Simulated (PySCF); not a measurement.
# One shape, several levels: HNO2 (SMILES O=NO)

Wanted: a comparison of 6 runs (B3LYP/STO-6G, M06-2X/STO-6G, PBE/STO-6G, UMP2/STO-6G, QCISD(T)/STO-6G, CISD/STO-6G) of HNO2. 

Program for the calculation: PySCF 2.14.0.

5 further runs of the same task are left out: 2 that didn't finish, 3 set aside as unsound or not needed.

**What is known from experiment.**

Nitrous acid has planar trans and cis conformers, which need separate calculations. For the ideal gas at 0 K, a reference work gives formation enthalpies from the elements of $-17.37 \pm 0.32$ kcal/mol (trans) and $-16.85 \pm 0.32$ kcal/mol (cis) [1]. Another compilation gives $-78.66$ and $-76.57$ kJ/mol, respectively, for the gas [2]; these fit room temperature rather than 0 K, since the thermal shift makes the formation enthalpy more negative by roughly 6 kJ/mol. Both place trans lower, by $0.52$ kcal/mol [1] and $2.09$ kJ/mol [2]. Zero-point energy makes the 0 K formation enthalpies less negative than static reaction energies, by roughly 5 kcal/mol. The total dipole moment of the gas-phase cis conformer is compiled as $1.423$ D [4].

Infrared spectra were taken at 11 K in solid argon, on material sublimed from electron-irradiated ice and redeposited with the argon; both conformers were identified by comparison with literature band positions [3]. The trans lines include the O–H stretch at $3568.4$ cm$^{-1}$, the N=O stretch at $1688.1$ cm$^{-1}$ and, as the lower member of a close pair, the N–O–H bend at $1263.8$ cm$^{-1}$ [3]. For cis, the N=O stretch lies at $1632.8$ cm$^{-1}$ and the N–O stretch at $850.2$ cm$^{-1}$ [3]. These are anharmonic fundamentals of a molecule held in a matrix. A harmonic calculation should place the O–H stretch higher, by roughly 200 cm$^{-1}$, mostly through anharmonicity, with a smaller contribution from the lowering of this mode by argon.

Sources

[1] a printed reference work, on enthalpies of formation of small gas molecules
[2] a printed reference work, on thermochemical data and chemical exergy of inorganic compounds
[3] "VIZSLA -- Versatile Ice Zigzag Sublimation Setup for Laboratory Astrochemistry" (2021, arXiv:2107.00445)
[4] a printed reference work, on electric dipole moments of small molecules

This is context; the session makes no direct comparison.

**1. The system as given**

The species is HNO2 (4 atoms), meant as a singlet with charge 0. SMILES: `O=NO`. The N2–O3 distance was set to 2.507 Å, away from the relaxed value. At this shape a bond of the SMILES string is far longer than usual.

Bond lengths: O1–N2 1.181 Å, O3–H4 0.968 Å.

**2. The energy at B3LYP/STO-6G (run 1)**

The input, run.py:

```python
from pyscf import gto, dft

molecule = gto.Mole()
molecule.atom = 'O 0.965969 -0.616180 2.185428; N 0.860579 -1.073290 1.101398; O -0.357270 0.415910 -0.505360; H -0.386730 -0.050180 -1.353230'
molecule.verbose = 3
molecule.spin = 0
molecule.basis = 'sto-6g'
molecule.max_memory = 1860
molecule.charge = 0
molecule.build()

myscf = dft.RKS(molecule)
myscf.xc = 'b3lyp'
myscf.grids.level = 5
myscf.conv_tol = 1e-10
myscf.kernel()
if not myscf.converged:
    myscf = myscf.newton().run(myscf.mo_coeff, myscf.mo_occ)

energy = myscf.e_tot
print('Final energy', energy)
```

Run with:

```console
$ OMP_NUM_THREADS=1 python run.py
```

Output:

```text
converged SCF energy = -204.708106072733
Final energy -204.70810607273305
```

Run time: 5.1 s. Hardware: 1 thread of Arm Neoverse V1, shared host; peak memory 0.18 GiB.

**3. A single-point energy at M06-2X/STO-6G (run 2)**

The input, run.py:

```python
from pyscf import gto, dft

mol = gto.M(
    atom='O 0.965969 -0.616180 2.185428; N 0.860579 -1.073290 1.101398; O -0.357270 0.415910 -0.505360; H -0.386730 -0.050180 -1.353230',
    verbose=3,
    basis='sto-6g',
    charge=0,
    max_memory=1860,
)

mf = dft.RKS(mol)
mf.xc = 'm06-2x'
mf.grids.level = 5
mf.conv_tol = 1e-10
mf.kernel()
if not mf.converged:
    mf = mf.newton().run(mf.mo_coeff, mf.mo_occ)

e_final = mf.e_tot
print('Final energy', e_final)
```

Run with:

```console
$ OMP_NUM_THREADS=1 python run.py
```

Output:

```text
converged SCF energy = -204.608032015502
Final energy -204.6080320155016
```

It took 5.7 s on 1 thread of Arm Neoverse V1, shared host; peak memory 0.19 GiB.

Runs 3 to 5 aren't shown in full; the table further down has their settings and results.

**4. A single-point energy at CISD/STO-6G (run 6)**

The input, calc.py:

```python
from pyscf import gto, scf, ci

molecule = gto.M(
    atom=[
    ('O', (0.965969, -0.616180, 2.185428)),
    ('N', (0.860579, -1.073290, 1.101398)),
    ('O', (-0.357270, 0.415910, -0.505360)),
    ('H', (-0.386730, -0.050180, -1.353230)),
],
    verbose=3,
    basis='sto-6g',
    max_memory=1860,
)

mf = scf.RHF(molecule)
mf.conv_tol = 1e-10
mf.kernel()
if not mf.converged:
    mf = mf.newton().run(mf.mo_coeff, mf.mo_occ)

cisd = ci.CISD(mf, frozen=3)
cisd.kernel()
e_tot = cisd.e_tot
print('E = %.10f Eh' % e_tot)
```

Run with:

```console
$ OMP_NUM_THREADS=1 python calc.py
```

Output:

```text
converged SCF energy = -203.6210963715
E(RCISD) = -203.9348788735521  E_corr = -0.313782502052494
E = -203.9348788736 Eh
```

Run time: 0.93 s. Hardware: 1 thread of Arm Neoverse V1, shared host; peak memory 0.1 GiB.

**5. All runs side by side**

```
run            level  integration grid  frozen core orbitals  energy (Eh)  dipole moment (D) of the reference  HOMO energy (eV)  LUMO energy (eV)  wall time
  1     B3LYP/STO-6G                 5                     –  -204.708106                                1.30             -3.05             -1.16      5.1 s
  2    M06-2X/STO-6G                 5                     –  -204.608032                                1.36             -4.18              0.12      5.7 s
  3       PBE/STO-6G                 5                     –  -204.553616                                0.94             -1.90             -1.60       10 s
  4      UMP2/STO-6G                 –                     3  -203.965700                                1.09             -9.10              6.32      1.2 s
  5  QCISD(T)/STO-6G                 –                     3  -204.021636                                1.39             -5.10              2.10      1.2 s
  6      CISD/STO-6G                 –                     3  -203.934879                                1.39             -5.10              2.10     0.93 s
```

**6. Outcome**

```
                                          quantity          value
                               run 6: total energy  -203.93488 Eh
       run 6: dipole moment (Hartree–Fock density)         1.39 D
        run 6: HOMO energy (Hartree–Fock orbitals)       -5.10 eV
        run 6: LUMO energy (Hartree–Fock orbitals)        2.10 eV
      run 6: HOMO–LUMO gap (Hartree–Fock orbitals)        7.19 eV
run 6: correlation energy (3 core orbitals frozen)     -313.8 mEh
```

**Reading.** Over runs 1, 2, 3 the dipole moment (its size) runs from 0.94 D (PBE/STO-6G) to 1.36 D (M06-2X/STO-6G). Over runs 1, 2, 3 the HOMO–LUMO gap runs from 0.30 eV (PBE/STO-6G) to 4.30 eV (M06-2X/STO-6G). Totals of different functionals can't be ranked against each other. In runs 1, 2, 3, 4, 5, 6 the basis is minimal, so the values are rough. In runs 1, 2, 3, 5, 6 a closed-shell determinant meets a far-stretched bond, which it describes badly. Spin contamination of the reference: run 4 ⟨S²⟩ = 1.15. Where it is this large, the reference is a mixture of spin states, and values that rest on it are in doubt. All runs together took 24 s, the longest 10 s.
